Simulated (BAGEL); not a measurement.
**NF3 (nitrogen trifluoride) at 4 levels**

Aim: a comparison of 4 runs (B3LYP/6-31G*, B3LYP/cc-pVTZ, PBE0/cc-pVTZ, RI-MP2/cc-pVTZ) of NF3 (nitrogen trifluoride). 

Program for the calculation: BAGEL 1.2.2.

2 further runs of the same task are left out: 2 set aside as unsound or not needed.

**Experimental background.**

NF₃ is a trigonal pyramid with three equivalent N–F single bonds and a lone pair on nitrogen. Reference works give the bond length as 1.371 Å [4], 1.37 Å [5] and 1.36 ± 0.02 Å [6], and the F–N–F angle as 102.1° [5], 102.3° [7] and 102.5 ± 1.5° [6]. These compiled geometries are a guide rather than a fine test.

The compiled rotational constants are more precise: B₀ = 0.356282 cm⁻¹ for the ¹⁴N species [9], and 10680.96 MHz perpendicular to the symmetry axis, from rotational spectroscopy [10]. After conversion of units they agree to about one part in 10⁵. A bond length of 1.371 Å with an angle of 102.1° reproduces them to about 0.1%, whereas 1.36 Å with 102.5° gives a constant more than 1% too large, though still within the uncertainty of that bond length.

Two compiled fundamentals belong to the N–F stretches: ν₁, the symmetric one, at 1032 cm⁻¹ and ν₃, the degenerate one, at 905 cm⁻¹ [13].

The mean N–F bond energy is compiled as 66.7 kcal/mol [8]. Removing the first fluorine, NF₃ → NF₂ + F, takes 58.4 ± 4.4 kcal/mol [3], a different quantity. This was derived through a thermochemical cycle from the N₂F₄ dissociation enthalpy, measured by mass spectrometry, and literature formation enthalpies, among them −29.7 ± 1.8 kcal/mol for NF₃, quoted from earlier work [3].

For the formation enthalpy of the gas, reference works give a standard value of −132.1 kJ/mol [1], about −32 kcal/mol, and −30.06 ± 0.3 kcal/mol for the ideal gas at 0 K [2]. The gap between these two has the sign and rough size expected for warming from 0 K to room temperature. Putting the standard value into the cycle would raise the first dissociation energy by about 2 kcal/mol, well inside its uncertainty.

A static calculation should give harmonic stretching wavenumbers roughly 20 cm⁻¹ above the fundamentals, an equilibrium rotational constant slightly above B₀, and an atomisation energy larger by the zero-point energy, roughly 6 kcal/mol.

The compiled dipole moments are small and close together: 0.23 D [5], 0.235 D [11] and 0.24 D [12]. Reference works also give a ¹⁴N quadrupole coupling with a magnitude of 7.07 MHz in the gas [14] (the constant along the symmetry axis is negative) and an average ground-state dipole polarizability of 3.62 × 10⁻²⁴ cm³ [15]. The latter is a static value that likely includes a vibrational part, so a purely electronic polarizability should come out clearly lower. The compiled first ionisation energy, 13.2 eV [16], is an old value; the modern one is near 13 eV.

Sources

[1] a printed reference work, on standard thermodynamic data of inorganic substances
[2] a printed reference work, on enthalpies of formation of small gas molecules
[3] "Mass Spectrometric Study of NF2, NF3, N2F2, and N2F4" (1961, doi:10.6028/jres.065A.041)
[4] a printed reference work, on bond lengths, covalent radii and electronegativity differences
[5] a printed reference work, on dipole moments and bond data of small molecules
[6] a printed reference work, on bond lengths and angles of inorganic molecules
[7] a printed reference work, on bond angles and electron pair repulsion in molecules
[8] a printed reference work, on polar covalence and bond energies of gaseous halides
[9] a printed reference work, on rotational constants and geometries of four-atomic molecules
[10] a printed reference work, on rotational energy levels of symmetric rotor molecules
[11] a printed reference work, on permittivity and dipole moments of gases
[12] a printed reference work, on molecular shape and dipole moments of molecules
[13] a printed reference work, on rotational constants, vibrational frequencies and rotation barriers of molecules
[14] a printed reference work, on nuclear quadrupole resonance of inorganic compounds
[15] a printed reference work, on average electric dipole polarizabilities of molecules
[16] a printed reference work, on ionisation energies of atoms and small molecules

The runs below aren't set against these values.

### 1 The structure to begin with

NF3 has 4 atoms, charge 0, and is taken as a singlet. As SMILES, `FN(F)F`. The coordinates come from a PBE0-D4/def2-TZVP relaxation.

Bond lengths: F1–N2 1.360 Å, N2–F3 1.360 Å, N2–F4 1.360 Å. Angles: F1–N2–F3 102.1°, F1–N2–F4 102.1°, F3–N2–F4 102.1°.

### 2 The energy at B3LYP/6-31G(d) (density fitting with cc-pvqz-jkfit, spherical functions) (run 1)

Contents of input.json:

```json
{ "bagel" : [

{
  "title" : "molecule",
  "basis" : "6-31gs.json",
  "df_basis" : "cc-pvqz-jkfit",
  "angstrom" : true,
  "geometry" : [
    { "atom" : "F", "xyz" : [       0.614010,       0.000340,       1.066930 ] },
    { "atom" : "N", "xyz" : [       0.353420,      -0.074150,      -0.266250 ] },
    { "atom" : "F", "xyz" : [      -0.636280,      -1.006490,      -0.312240 ] },
    { "atom" : "F", "xyz" : [      -0.331150,       1.080310,      -0.488440 ] }
  ]
},

{
  "title" : "ks",
  "xc_func" : "b3lyp"
},

{
  "title" : "print",
  "file" : "orbitals.molden",
  "orbitals" : true
}

]}
```

The basis set 6-31G* is read from a file made from the Basis Set Exchange's data (not shown).

Launch:

```
$ BAGEL_NUM_THREADS=1 BAGEL input.json > input.out
```

What it wrote:

```text
* using 1 threads per process

  ===============================================================
  ===============================================================

  *** Geometry ***

  { "atom" : "F", "xyz" : [      1.160311,      0.000643,      2.016205 ] },
  { "atom" : "N", "xyz" : [      0.667867,     -0.140123,     -0.503140 ] },
  { "atom" : "F", "xyz" : [     -1.202395,     -1.901990,     -0.590048 ] },
  { "atom" : "F", "xyz" : [     -0.625783,      2.041490,     -0.923018 ] },

  Number of auxiliary basis functions:      424

  Since a DF basis is specified, we compute 2- and 3-index integrals:
    o Being stored without compression. Storage requirement is 0.011 GB

  Number of basis functions:       56
  Number of electrons      :       34

    * METHOD: MOLECULE                             0.14

  *** Kohn-Sham DFT ***

    * Removing 5859 points whose weight is below 1.00e-10
    * Grid points: 53765

  === Nuclear Repulsion ===
   134.2760595804

       - DIIS with orbital gradients will be used.

  === KS iteration (b3lyp / 6-31gs.json) ===
      0       -334.57193900          0.18000730           0.13
      1       -340.98172628          0.23911106           0.10
      2       -347.96132293          0.13217959           0.09
      3       -352.31923513          0.09560930           0.09
      4       -353.99995523          0.02016878           0.09
      5       -354.00044450          0.01907468           0.09
      6       -354.06243568          0.00364471           0.09
      7       -354.06535435          0.00060407           0.09
      8       -354.06541064          0.00038370           0.09
      9       -354.06542840          0.00024616           0.09
     10       -354.06544172          0.00005336           0.09
     11       -354.06544231          0.00001532           0.09
     12       -354.06544235          0.00000582           0.09
     13       -354.06544235          0.00000316           0.09
     14       -354.06544235          0.00000037           0.09
     15       -354.06544235          0.00000009           0.09
     16       -354.06544235          0.00000007           0.09
     17       -354.06544235          0.00000002           0.09
     18       -354.06544235          0.00000001           0.09
    * SCF iteration converged.

    * Permanent dipole moment:
           (   -0.009928,     0.002033,     0.007471) a.u.

    * METHOD: KS                                   1.90

    * METHOD: PRINT                                0.01

  ===============================================================
```

Wall time 2.2 s (1 thread of Arm Neoverse V1, shared host); peak memory 0.18 GiB.

### 3 The energy at B3LYP/cc-pVTZ (density fitting with cc-pvqz-jkfit) (run 2)

Contents of input.json:

```json
{ "bagel": [

{
  "title": "molecule",
  "basis": "cc-pvtz.json",
  "df_basis": "cc-pvqz-jkfit",
  "angstrom": true,
  "geometry": [
    { "atom": "F", "xyz": [    0.614010,    0.000340,    1.066930 ] },
    { "atom": "N", "xyz": [    0.353420,   -0.074150,   -0.266250 ] },
    { "atom": "F", "xyz": [   -0.636280,   -1.006490,   -0.312240 ] },
    { "atom": "F", "xyz": [   -0.331150,    1.080310,   -0.488440 ] }
  ]
},
{
  "title": "ks",
  "xc_func": "b3lyp"
},
{
  "title": "print",
  "file": "orbitals.molden",
  "orbitals": true
}

]}
```

The basis set cc-pVTZ is read from a file made from the Basis Set Exchange's data (not shown).

Launch:

```
$ BAGEL_NUM_THREADS=1 BAGEL input.json > input.out
```

What it wrote:

```text
* using 1 threads per process

  ===============================================================
  ===============================================================

  *** Geometry ***

  { "atom" : "F", "xyz" : [      1.160311,      0.000643,      2.016205 ] },
  { "atom" : "N", "xyz" : [      0.667867,     -0.140123,     -0.503140 ] },
  { "atom" : "F", "xyz" : [     -1.202395,     -1.901990,     -0.590048 ] },
  { "atom" : "F", "xyz" : [     -0.625783,      2.041490,     -0.923018 ] },

  Number of auxiliary basis functions:      424

  Since a DF basis is specified, we compute 2- and 3-index integrals:
    o Being stored without compression. Storage requirement is 0.049 GB

  Number of basis functions:      120
  Number of electrons      :       34

    * METHOD: MOLECULE                             0.22

  *** Kohn-Sham DFT ***

    * Removing 5859 points whose weight is below 1.00e-10
    * Grid points: 53765

  === Nuclear Repulsion ===
   134.2760595804

       - DIIS with orbital gradients will be used.

  === KS iteration (b3lyp / cc-pvtz.json) ===
      0       -313.42273839          0.14398510           0.27
      1       -322.30270509          0.16748975           0.26
      2       -340.04299839          0.11324729           0.26
      3       -349.35888332          0.09168486           0.26
      4       -354.10354932          0.01491039           0.26
      5       -354.19155082          0.00648669           0.26
      6       -354.21113998          0.00400993           0.26
      7       -354.22178034          0.00065937           0.25
      8       -354.22199906          0.00013286           0.25
      9       -354.22200369          0.00003860           0.26
     10       -354.22200426          0.00001869           0.26
     11       -354.22200448          0.00000616           0.26
     12       -354.22200451          0.00000173           0.26
     13       -354.22200451          0.00000057           0.26
     14       -354.22200451          0.00000026           0.28
     15       -354.22200451          0.00000019           0.25
     16       -354.22200451          0.00000003           0.25
     17       -354.22200451          0.00000002           0.25
     18       -354.22200451          0.00000001           0.25
     19       -354.22200451          0.00000000           0.25
    * SCF iteration converged.

    * Permanent dipole moment:
           (   -0.037057,     0.007720,     0.027905) a.u.

    * METHOD: KS                                   5.47

    * METHOD: PRINT                                0.03

  ===============================================================
```

Run time: 6 s. Hardware: 1 thread of Arm Neoverse V1, shared host; peak memory 0.34 GiB.

Run 3 isn't shown in full; the table further down has it.

### 4 A single-point energy at RI-MP2/cc-pVTZ (density fitting with cc-pvqz-jkfit) (run 4)

Contents of mp2.json:

```json
{ "bagel" : [

{
  "title" : "molecule",
  "basis" : "cc-pvtz.json",
  "df_basis" : "cc-pvqz-jkfit",
  "angstrom" : true,
  "geometry" : [
    { "atom" : "F", "xyz" : [       0.614010,       0.000340,       1.066930 ] },
    { "atom" : "N", "xyz" : [       0.353420,      -0.074150,      -0.266250 ] },
    { "atom" : "F", "xyz" : [      -0.636280,      -1.006490,      -0.312240 ] },
    { "atom" : "F", "xyz" : [      -0.331150,       1.080310,      -0.488440 ] }
  ]
},

{
  "title" : "hf"
},

{
  "title" : "mp2",
  "ncore" : 4
}

]}
```

The basis set cc-pVTZ is read from a file made from the Basis Set Exchange's data (not shown).

Launch:

```
$ BAGEL_NUM_THREADS=1 BAGEL mp2.json > mp2.out
```

What it wrote:

```text
* using 1 threads per process

  ===============================================================
  ===============================================================

  *** Geometry ***

  { "atom" : "F", "xyz" : [      1.160311,      0.000643,      2.016205 ] },
  { "atom" : "N", "xyz" : [      0.667867,     -0.140123,     -0.503140 ] },
  { "atom" : "F", "xyz" : [     -1.202395,     -1.901990,     -0.590048 ] },
  { "atom" : "F", "xyz" : [     -0.625783,      2.041490,     -0.923018 ] },

  Number of auxiliary basis functions:      424

  Since a DF basis is specified, we compute 2- and 3-index integrals:
    o Being stored without compression. Storage requirement is 0.049 GB

  Number of basis functions:      120
  Number of electrons      :       34

    * METHOD: MOLECULE                             0.22

  *** RHF ***

  === Nuclear Repulsion ===
   134.2760595804

      * DIIS with orbital gradients will be used.

  === RHF iteration (cc-pvtz.json) ===
      0       -352.25352276          0.02633613           0.07
      1       -352.40662303          0.02386991           0.07
      2       -352.67068240          0.00192112           0.07
      3       -352.67718620          0.00071378           0.07
      4       -352.67807994          0.00028352           0.07
      5       -352.67827358          0.00005225           0.06
      6       -352.67827931          0.00001334           0.06
      7       -352.67827973          0.00000545           0.06
      8       -352.67827979          0.00000172           0.06
      9       -352.67827980          0.00000043           0.07
     10       -352.67827980          0.00000019           0.07
     11       -352.67827980          0.00000004           0.06
     12       -352.67827980          0.00000002           0.07
     13       -352.67827980          0.00000000           0.06
    * SCF iteration converged.

    * Permanent dipole moment:
           (   -0.107635,     0.022535,     0.081075) a.u.

    * METHOD: HF                                   1.05

  *** RHF ***

  === Nuclear Repulsion ===
   134.2760595804

      * DIIS with orbital gradients will be used.

  === RHF iteration (cc-pvtz.json) ===
      0       -352.67827980          0.00000000           0.06
    * SCF iteration converged.

    * Permanent dipole moment:
           (   -0.107635,     0.022534,     0.081075) a.u.

  === DF-MP2 calculation ===

    * freezing 4 orbitals
    * 3-index integral transformation done
    * assembly done

      MP2 correlation energy:   -0.9644984898      0.07

      MP2 total energy:       -353.6427782872

    * METHOD: MP2                                  0.21

  ===============================================================
```

Run time: 1.6 s. Hardware: 1 thread of Arm Neoverse V1, shared host.

### 5 Overview of the runs

| run | level | frozen core orbitals | energy (Eh) | dipole moment (D) | HOMO energy (eV) | LUMO energy (eV) | wall time |
| --- | --- | --- | --- | --- | --- | --- | --- |
| 1 | B3LYP/6-31G* (density fitting with cc-pvqz-jkfit, spherical functions) | – | -354.065442 | 0.03 | -9.31 | 1.13 | 2.2 s |
| 2 | B3LYP/cc-pVTZ (density fitting with cc-pvqz-jkfit) | – | -354.222005 | 0.12 | -9.83 | 0.58 | 6 s |
| 3 | PBE0/cc-pVTZ (density fitting with cc-pvqz-jkfit) | – | -353.883351 | 0.12 | -10.09 | 1.04 | 5.7 s |
| 4 | RI-MP2/cc-pVTZ (density fitting with cc-pvqz-jkfit) | 4 | -353.642778 | – | – | – | 1.6 s |

### 6 Summary of results

| quantity | value |
| --- | --- |
| run 4: total energy | -353.64278 Eh |
| run 4: correlation energy (4 core orbitals frozen) | -964.5 mEh |

**Reading.** Over runs 1, 2, 3 the dipole moment (its size) runs from 0.03 D (B3LYP/6-31G*) to 0.12 D (B3LYP/cc-pVTZ). Over runs 1, 2, 3 the HOMO–LUMO gap runs from 10.41 eV (B3LYP/cc-pVTZ) to 11.12 eV (PBE0/cc-pVTZ). Totals of different functionals can't be ranked against each other. All runs together took 16 s, the longest 6 s.
